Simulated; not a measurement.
# CO: vertical and adiabatic energies of changing the electron count, by script

A script is to give vertical and adiabatic energies of changing the electron count; the system is CO. SMILES: [C-]#[O+].

Computed with an electronic-structure code, driven from Python. Level of theory: PBE/def2-SVP.

**What was measured.**

The most precise values are for electronically excited states of the gas, and each belongs to one isotopologue and one vibrational level. Term energies are counted from the lowest rovibrational level of $X\,^1\Sigma^+$.

For $^{13}\mathrm{C}^{17}\mathrm{O}$, Fourier-transform emission and vacuum-ultraviolet absorption spectra place the $v=0$ levels of $A\,^1\Pi$, $B\,^1\Sigma^+$ and $C\,^1\Sigma^+$ at $64757.7221 \pm 0.0010$, $86917.1236 \pm 0.0014$ and $91918.9416 \pm 0.0017\ \mathrm{cm^{-1}}$, the errors being one standard deviation of the fit only [3]. The absolute accuracy of the $B$ and $C$ energies is no better than $0.04\ \mathrm{cm^{-1}}$. The energy of $A\,^1\Pi$ between potential minima lies roughly $300\ \mathrm{cm^{-1}}$ above its $v=0$ term value, because the zero-point energy falls on excitation.

For $^{12}\mathrm{C}^{16}\mathrm{O}$, absorption and laser data give $A\,^1\Pi$ levels at $67675.9408 \pm 0.0006$ ($v=2$), $69088.368 \pm 0.018$ ($v=3$) and $70465.956 \pm 0.007\ \mathrm{cm^{-1}}$ ($v=4$) [6]. The successive spacings, $1412.43$ and $1377.59\ \mathrm{cm^{-1}}$, test an anharmonic potential curve rather than a harmonic frequency.

All these $A\,^1\Pi$ energies are deperturbed: the mixing with neighbouring states has been removed in a fit. They therefore compare with a calculation of the uncoupled state, not directly with observed lines. The mixing matters, since $I\,^1\Sigma^-$ ($v=3$) lies at $67696.79 \pm 0.03\ \mathrm{cm^{-1}}$ [6], only $21\ \mathrm{cm^{-1}}$ above $A\,^1\Pi$ ($v=2$).

The rotational constants of $^{13}\mathrm{C}^{17}\mathrm{O}$ include $1.493035 \pm 0.000018$ and $1.472586 \pm 0.000016\ \mathrm{cm^{-1}}$ for deperturbed $A\,^1\Pi$ with $v=0$ and $1$, and $1.8132349 \pm 0.0000093$ and $1.8095821 \pm 0.0000082\ \mathrm{cm^{-1}}$ for the $v=0$ levels of $B\,^1\Sigma^+$ and $C\,^1\Sigma^+$ [3]. They are to be compared with calculated $B_v$, using the masses of this isotopologue, and not with $B_e$.

For $d\,^3\Delta$ ($v=4$) in $^{12}\mathrm{C}^{16}\mathrm{O}$, absorption by gas at 900 K gives a spin-orbit constant of $-16.52 \pm 0.01\ \mathrm{cm^{-1}}$ and a spin-spin constant of $1.15 \pm 0.03\ \mathrm{cm^{-1}}$, from a fit that held the $A\,^1\Pi$ term energies and rotational constants at earlier values [1]. Both are effective parameters of that fit.

Higher up, laser photodissociation of $^{13}\mathrm{C}^{16}\mathrm{O}$ in a supersonic beam gives a band head at $107201.3 \pm 1.5\ \mathrm{cm^{-1}}$ for the $(5p\sigma)\,^1\Sigma^+$ state and an $R(0)$ line at $107291.4 \pm 1.5\ \mathrm{cm^{-1}}$ for $(5p\pi)\,^1\Pi$, both with $v'=0$ [5]. Neither is a vertical excitation energy.

The thermochemical values come from reference works and serve as general checks. At 298 K they are a formation enthalpy of $-110.54\ \mathrm{kJ/mol}$ [2], a combustion enthalpy of $-283.0\ \mathrm{kJ}$ per mole of CO [8] and a dissociation enthalpy of $256.9\ \mathrm{kcal/mol}$ [4], which is not a well depth. The standard entropy is $197.6\ \mathrm{J/(mol\,K)}$ [7].

The stretching band at $2090\ \mathrm{cm^{-1}}$ belongs to $\mathrm{C}^{18}\mathrm{O}$ formed in an electron-irradiated $^{13}\mathrm{C}^{18}\mathrm{O}{:}\mathrm{CS_2}$ ice at 7 K [9]. It is an anharmonic fundamental of a molecule in a solid, and so only an approximate guide to the free one.

Sources

[1] "VUV-synchrotron absorption studies of N$_2$ and CO at 900 K" (2015, arXiv:1501.03195)
[2] a printed reference work, on heat capacity and heats of formation for combustion
[3] "Fourier-transform spectroscopy of $^{13}$C$^{17}$O and deperturbation analysis of the A$^1\Pi$ ($\nu$ = 0 - 3) levels" (2022, arXiv:2204.11466)
[4] a printed reference work, on bond dissociation energies of gaseous molecules
[5] "Strong and selective isotope effect in the vacuum ultraviolet photodissociation branching ratios of carbon monoxide" (2019, doi:10.1038/s41467-019-11086-z)
[6] "Spectroscopy and perturbation analysis of the CO A$^1\Pi-$X$^1\Sigma^+$ (2,0), (3,0) and (4,0) bands" (2015, arXiv:1510.02509)
[7] a printed reference work, on thermochemical and physical properties of inorganic compounds
[8] a printed reference work, on standard thermochemical data of inorganic and organic substances
[9] "Ice origins of OCS and chemistry of CS2-bearing ice mantles" (2024, arXiv:2410.07736)

The values used for the comparison:

From NIST CCCBDB values in ase.data.cccbdb_ip, for the gas of CO: ionisation energy 14.01 eV (adiabatic).

The runs below are set against these values where they give the same quantity.

## 1. The structure

Bond lengths: C1–O2 1.128 Å.

The script holds or builds the structure itself.

## 2. The code

Contents of adiabatic_co.py:

```python
"""How CO relaxes after losing an electron."""

from dataclasses import dataclass
import logging
import sys

import dft as az
import numpy as np

logging.basicConfig(stream=sys.stdout, format="%(name)s: %(message)s")
logger = logging.getLogger("co")
logger.setLevel(logging.INFO)


@dataclass(frozen=True)
class RunConfig:
    basis: str = "def2-SVP"
    functional: str = "PBE"
    net_charge: int = 1


settings = RunConfig()

GEOMETRY = """
C     0.56410    0.00000    0.00000
O    -0.56410    0.00000    0.00000
"""

co = az.Crystal.molecule()
for line in GEOMETRY.strip().splitlines():
    symbol, *xyz = line.split()
    co = co.atom(symbol, [float(v) for v in xyz])

base = (
    co.calculation()
    .basis(gaussian=settings.basis)
    .functional(settings.functional)
)
symbols = [site.symbol for site in co.cartesian_sites]
start = np.array([site.position_ang for site in co.cartesian_sites], dtype=float)
r = base.relax(force_tolerance=0.01, max_steps=100).run(threads=1, pin="off").report
end = np.array(r["positions_ang"])

minimum = az.Crystal.molecule()
for symbol, place in zip(symbols, end):
    minimum = minimum.atom(symbol, place.tolist())
ion = (
    minimum.calculation()
    .basis(gaussian=settings.basis)
    .functional(settings.functional)
    .charge(settings.net_charge)
    .spin("collinear", total=1)
)
vertical = ion.run(threads=1, pin="off").report
settled = ion.relax(force_tolerance=0.01, max_steps=80).run(threads=1, pin="off").report
logger.info(f"vertical ionisation energy   {vertical['free_energy_ev'] - r['free_energy_ev']:.3f} eV")
logger.info(f"adiabatic, no zero point     {settled['free_energy_ev'] - r['free_energy_ev']:.3f} eV")
logger.info(f"relaxation energy of the ion {vertical['free_energy_ev'] - settled['free_energy_ev']:.3f} eV")
ionised = np.array(settled["positions_ang"])
logger.info("final positions (A) and the move of each atom")
for symbol, xyz, old in zip(symbols, ionised, end):
    logger.info(f"{symbol:2s} {xyz[0]:10.5f} {xyz[1]:10.5f} {xyz[2]:10.5f}   {np.linalg.norm(xyz - old):7.4f}")
```

## 3. What the engine is handed

The engine receives this input (first run):

```yaml
crystal:
  periodic: [false, false, false]
  atoms:
    - { symbol: C, position_ang: [0.5641, 0.0, 0.0] }
    - { symbol: O, position_ang: [-0.5641, 0.0, 0.0] }
basis:
  gaussian:
    orbitals: def2-SVP
hamiltonian:
  xc: pbe
relax:
  f_tol: 0.01
  max_steps: 100
```

## 4. Running it

Run with:

```
python adiabatic_co.py
```

Log:

```text
co: vertical ionisation energy   13.778 eV
co: adiabatic, no zero point     13.764 eV
co: relaxation energy of the ion 0.014 eV
co: final positions (A) and the move of each atom
co: C     0.56319   -0.00000   -0.00000    0.0076
co: O    -0.56319    0.00000    0.00000    0.0076
```

It took 1.6 s on 1 thread of AMD EPYC 9R14 (Zen 4), shared host; peak memory 0.17 GiB.

## 5. What changed from run to run

The engine's inputs for the other runs:

Run 2, against run 1:

```diff
@@ -4,2 +4,2 @@
-    - { symbol: C, position_ang: [0.5641, 0.0, 0.0] }
-    - { symbol: O, position_ang: [-0.5641, 0.0, 0.0] }
+    - { symbol: C, position_ang: [0.5708234025081931, -9.48055452515821e-14, -3.405037801211019e-14] }
+    - { symbol: O, position_ang: [-0.5708234025081931, 9.48055452515821e-14, 3.405037801211019e-14] }
@@ -11,3 +11,4 @@
-relax:
-  f_tol: 0.01
-  max_steps: 100
+magnetization:
+  spin_polarized: true
+  initial_magnetization: 1.0
+total_charge: 1.0
```

Run 3, against run 1:

```diff
@@ -4,2 +4,2 @@
-    - { symbol: C, position_ang: [0.5641, 0.0, 0.0] }
-    - { symbol: O, position_ang: [-0.5641, 0.0, 0.0] }
+    - { symbol: C, position_ang: [0.5708234025081931, -9.48055452515821e-14, -3.405037801211019e-14] }
+    - { symbol: O, position_ang: [-0.5708234025081931, 9.48055452515821e-14, 3.405037801211019e-14] }
@@ -10,0 +11,4 @@
+magnetization:
+  spin_polarized: true
+  initial_magnetization: 1.0
+total_charge: 1.0
@@ -13 +17 @@
-  max_steps: 100
+  max_steps: 80
```

## 6. The engine's runs

One row for each of the 3 runs:

```tsv
run	kind of run	system	unpaired or total moment	energy (eV)	<S²>	SCF cycles in all	CPU time (s)
1	relaxation	CO	not set	-3077.5924	0.00	35	0.39
2	single point	CO, charge +1	1	-3063.8142	0.77	16	0.19
3	relaxation	CO, charge +1	1	-3063.8283	0.76	40	0.63
```

Totals carry meaning only in balanced differences at one level of theory.

## 7. Path of the relaxation of run 1

Relaxation path:

| step | E - E(step 1) (eV) | largest force component (eV/Å) |
| --- | --- | --- |
| 1 | 0.0000 | 1.6536 |
| 2 | -0.0109 | 0.0045 |

Step 1 is the start.

Before: Bond lengths: C1–O2 1.128 Å.

After: Bond lengths: C1–O2 1.142 Å.

## 8. The relaxation of run 3, step by step

The steps of the relaxation:

| step | energy from step 1 (eV) | largest force component (eV/Å) |
| --- | --- | --- |
| 1 | 0.0000 | 1.8210 |
| 2 | -0.0142 | 0.0008 |

Step 1 is the start.

Before: Bond lengths: C1–O2 1.142 Å.

After: Bond lengths: C1–O2 1.126 Å.

## 9. Results

| quantity | value |
| --- | --- |
| vertical ionisation energy | 13.778 eV |
| adiabatic ionisation energy, no zero point | 13.764 eV |
| runs compared | 3 |

What this shows: The ionisation energy is a difference of two total energies at the neutral geometry; letting the ion relax lowers it by 0.01 eV. Against the measured ionisation energy of CO, 14.01 eV (NIST CCCBDB values in ase.data.cccbdb_ip), the calculated 13.76 eV is off by -1.8 %. Run 1: After 1 move the largest shift is 0.007 Å. The start was already close to the minimum. Run 3: The relaxation took 1 move; the largest shift is 0.008 Å. The energies are electronic: no zero-point or thermal terms, and the basis set is short of its limit. 
